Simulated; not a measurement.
**HNO2 (nitrous acid) at CCSDT/STO-3G**

Aim: the energy change on altering one bond length of HNO2 (nitrous acid) at CCSDT/STO-3G, from 2 runs. 

The calculation is run with an electronic-structure code.

61 further runs of the same task are left out: 1 that didn't finish, 60 set aside as unsound or not needed.

**Experimental background.**

Nitrous acid has planar trans and cis conformers, which need separate calculations. For the ideal gas at 0 K, a reference work gives formation enthalpies from the elements of $-17.37 \pm 0.32$ kcal/mol (trans) and $-16.85 \pm 0.32$ kcal/mol (cis) [1]. Another compilation gives $-78.66$ and $-76.57$ kJ/mol, respectively, for the gas [2]; these fit room temperature rather than 0 K, since the thermal shift makes the formation enthalpy more negative by roughly 6 kJ/mol. Both place trans lower, by $0.52$ kcal/mol [1] and $2.09$ kJ/mol [2]. Zero-point energy makes the 0 K formation enthalpies less negative than static reaction energies, by roughly 5 kcal/mol. The total dipole moment of the gas-phase cis conformer is compiled as $1.423$ D [4].

Infrared spectra were taken at 11 K in solid argon, on material sublimed from electron-irradiated ice and redeposited with the argon; both conformers were identified by comparison with literature band positions [3]. The trans lines include the O–H stretch at $3568.4$ cm$^{-1}$, the N=O stretch at $1688.1$ cm$^{-1}$ and, as the lower member of a close pair, the N–O–H bend at $1263.8$ cm$^{-1}$ [3]. For cis, the N=O stretch lies at $1632.8$ cm$^{-1}$ and the N–O stretch at $850.2$ cm$^{-1}$ [3]. These are anharmonic fundamentals of a molecule held in a matrix. A harmonic calculation should place the O–H stretch higher, by roughly 200 cm$^{-1}$, mostly through anharmonicity, with a smaller contribution from the lowering of this mode by argon.

Sources

[1] a printed reference work, on enthalpies of formation of small gas molecules
[2] a printed reference work, on thermochemical data and chemical exergy of inorganic compounds
[3] "VIZSLA -- Versatile Ice Zigzag Sublimation Setup for Laboratory Astrochemistry" (2021, arXiv:2107.00445)
[4] a printed reference work, on electric dipole moments of small molecules

The runs below aren't set against these values.

### Step 1. The molecule

HNO2 has 4 atoms, charge 0, and is taken as a singlet. SMILES: `O=NO`. Geometry: relaxed at PBE0-D4/def2-TZVP.

Bond lengths: O1–N2 1.162 Å, N2–O3 1.397 Å, O3–H4 0.967 Å. Angles: O1–N2–O3 111.2°, N2–O3–H4 102.9°.

### Step 2. The energy at CCSDT/STO-3G

The input, input.yaml:

```yaml
crystal:
  periodic: [false, false, false]
  atoms:
    - {symbol: O, position_ang: [0.413650, 0.047230, 1.437260]}
    - {symbol: "N", position_ang: [0.320150, -0.419400, 0.377370]}
    - {symbol: O, position_ang: [-0.362650, 0.434660, -0.492650]}
    - {symbol: H, position_ang: [-0.371140, -0.062490, -1.321980]}
basis:
  gaussian:
    orbitals: STO-3G
correlation:
  method: ccsdt
  frozen_orbitals: {H: 0, "N": 1, O: 1}
accuracy: high
scf:
  omitted_lower_state_checks: [cluster_reference, increment]
```

The run is started by

```
$ dft run input.yaml --threads 1 --pin off --max-ram 3480MiB --events-out events.jsonl --progress --plain --runs-dir runs
```

The program printed, cut to the lines that bear on the results:

```text
Warning: RAYON_NUM_THREADS=1 ignored (pool sized by the plan → 1); use --threads N
Functional definition: HF
  name "HF"
[...]
275 factors; integrals over basis functions are off by at most 2.3e-8 eV
[...]
mean field -5494.11499291 eV, -201.9050019446 hartree, gradient 2.8e-8 eV, S^2 0.000000; 0 other end points of the search recorded, 0 dependent functions left out; unrestricted orbitals would lower it
3 core orbitals not correlated: weight in the atoms' cores, before any rotation towards them, 1.000 or more for the frozen orbitals, at most 0.000 for the correlated occupied ones
reference -5494.11499291 eV, -201.9050019446 hartree; 9, 9 occupied and 4, 4 virtual orbitals, 275 factors
second order -4.29244984 eV of doubles, -0.00000000 eV of singles
cycle   1  -4.68711919 eV  change   -3.9e-1 eV  update   9.6e-2
[...]
cycle  29  -5.26413223 eV  change  -5.6e-10 eV  update  4.5e-10
Total energy: -5499.37912514 eV, -202.0984552359 hartree
Checks for a lower state left out: cluster_reference, increment
```

Wall time 0.2 s (1 thread of Intel Xeon 6975P-C (Granite Rapids), shared host).

### Step 3. The distorted shape

The input, in.yaml:

```yaml
crystal:
  periodic: [false, false, false]
  atoms:
    - symbol: O
      position_ang: [0.584360, -0.166298, 1.654778]
    - symbol: "N"
      position_ang: [0.490860, -0.632928, 0.594888]
    - symbol: O
      position_ang: [-0.362650, 0.434660, -0.492650]
    - symbol: H
      position_ang: [-0.371140, -0.062490, -1.321980]
basis:
  gaussian:
    orbitals: STO-3G
scf:
  omitted_lower_state_checks: [cluster_reference, increment]
correlation:
  method: ccsdt
  frozen_orbitals: {H: 0, "N": 1, O: 1}
accuracy: high
```

The run is started by

```
$ dft run in.yaml --threads 1 --pin off --max-ram 3480MiB --events-out events.jsonl --progress --plain --runs-dir runs
```

The program printed, cut to the lines that bear on the results:

```text
Warning: RAYON_NUM_THREADS=1 ignored (pool sized by the plan → 1); use --threads N
[... 2 set-up lines as earlier in the session ...]
[...]
273 factors; integrals over basis functions are off by at most 3.2e-8 eV
[...]
mean field -5492.60731918 eV, -201.8495959569 hartree, gradient 1.6e-8 eV, S^2 0.000000; 0 other end points of the search recorded, 0 dependent functions left out; unrestricted orbitals would lower it
3 core orbitals not correlated: weight in the atoms' cores, before any rotation towards them, 1.000 or more for the frozen orbitals, at most 0.000 for the correlated occupied ones
reference -5492.60731918 eV, -201.8495959569 hartree; 9, 9 occupied and 4, 4 virtual orbitals, 273 factors
second order -5.27041895 eV of doubles, -0.00000000 eV of singles
cycle   1  -5.67195361 eV  change   -4.0e-1 eV  update   1.3e-1
[...]
cycle  34  -6.60930721 eV  change   7.8e-12 eV  update   2.2e-9
Total energy: -5499.21662639 eV, -202.0924835169 hartree
Checks for a lower state left out: cluster_reference, increment
```

Wall time 0.24 s (1 thread of Intel Xeon 6975P-C (Granite Rapids), shared host).

### Step 4. Results

At CCSDT/STO-3G, 3 core orbitals frozen:

```
                                                         quantity          value
                                        first shape: total energy  -202.09846 Eh
         first shape: correlation energy (3 core orbitals frozen)     -193.5 mEh
                                       first shape: T1 diagnostic          0.022
                                    distorted shape: total energy  -202.09248 Eh
     distorted shape: correlation energy (3 core orbitals frozen)     -242.9 mEh
                                   distorted shape: T1 diagnostic          0.036
energy change with the N2–O3 bond stretched from 1.397 to 1.747 Å       0.162 eV
```

In words: With the N2–O3 bond stretched from 1.397 to 1.747 Å the energy rises by 0.16 eV (15.7 kJ/mol). The first shape isn't relaxed at this level, so the change isn't measured from a minimum. The minimal basis adds a large error of its own. The T1 diagnostic (first shape) of 0.022 is above the customary mark for such species, so a single reference may not serve. The restricted solution (first shape) is unstable to spin breaking: an unrestricted one lies lower. The T1 diagnostic (distorted shape) of 0.036 is above the customary mark for such species, so a single reference may not serve. The restricted solution (distorted shape) is unstable to spin breaking: an unrestricted one lies lower.
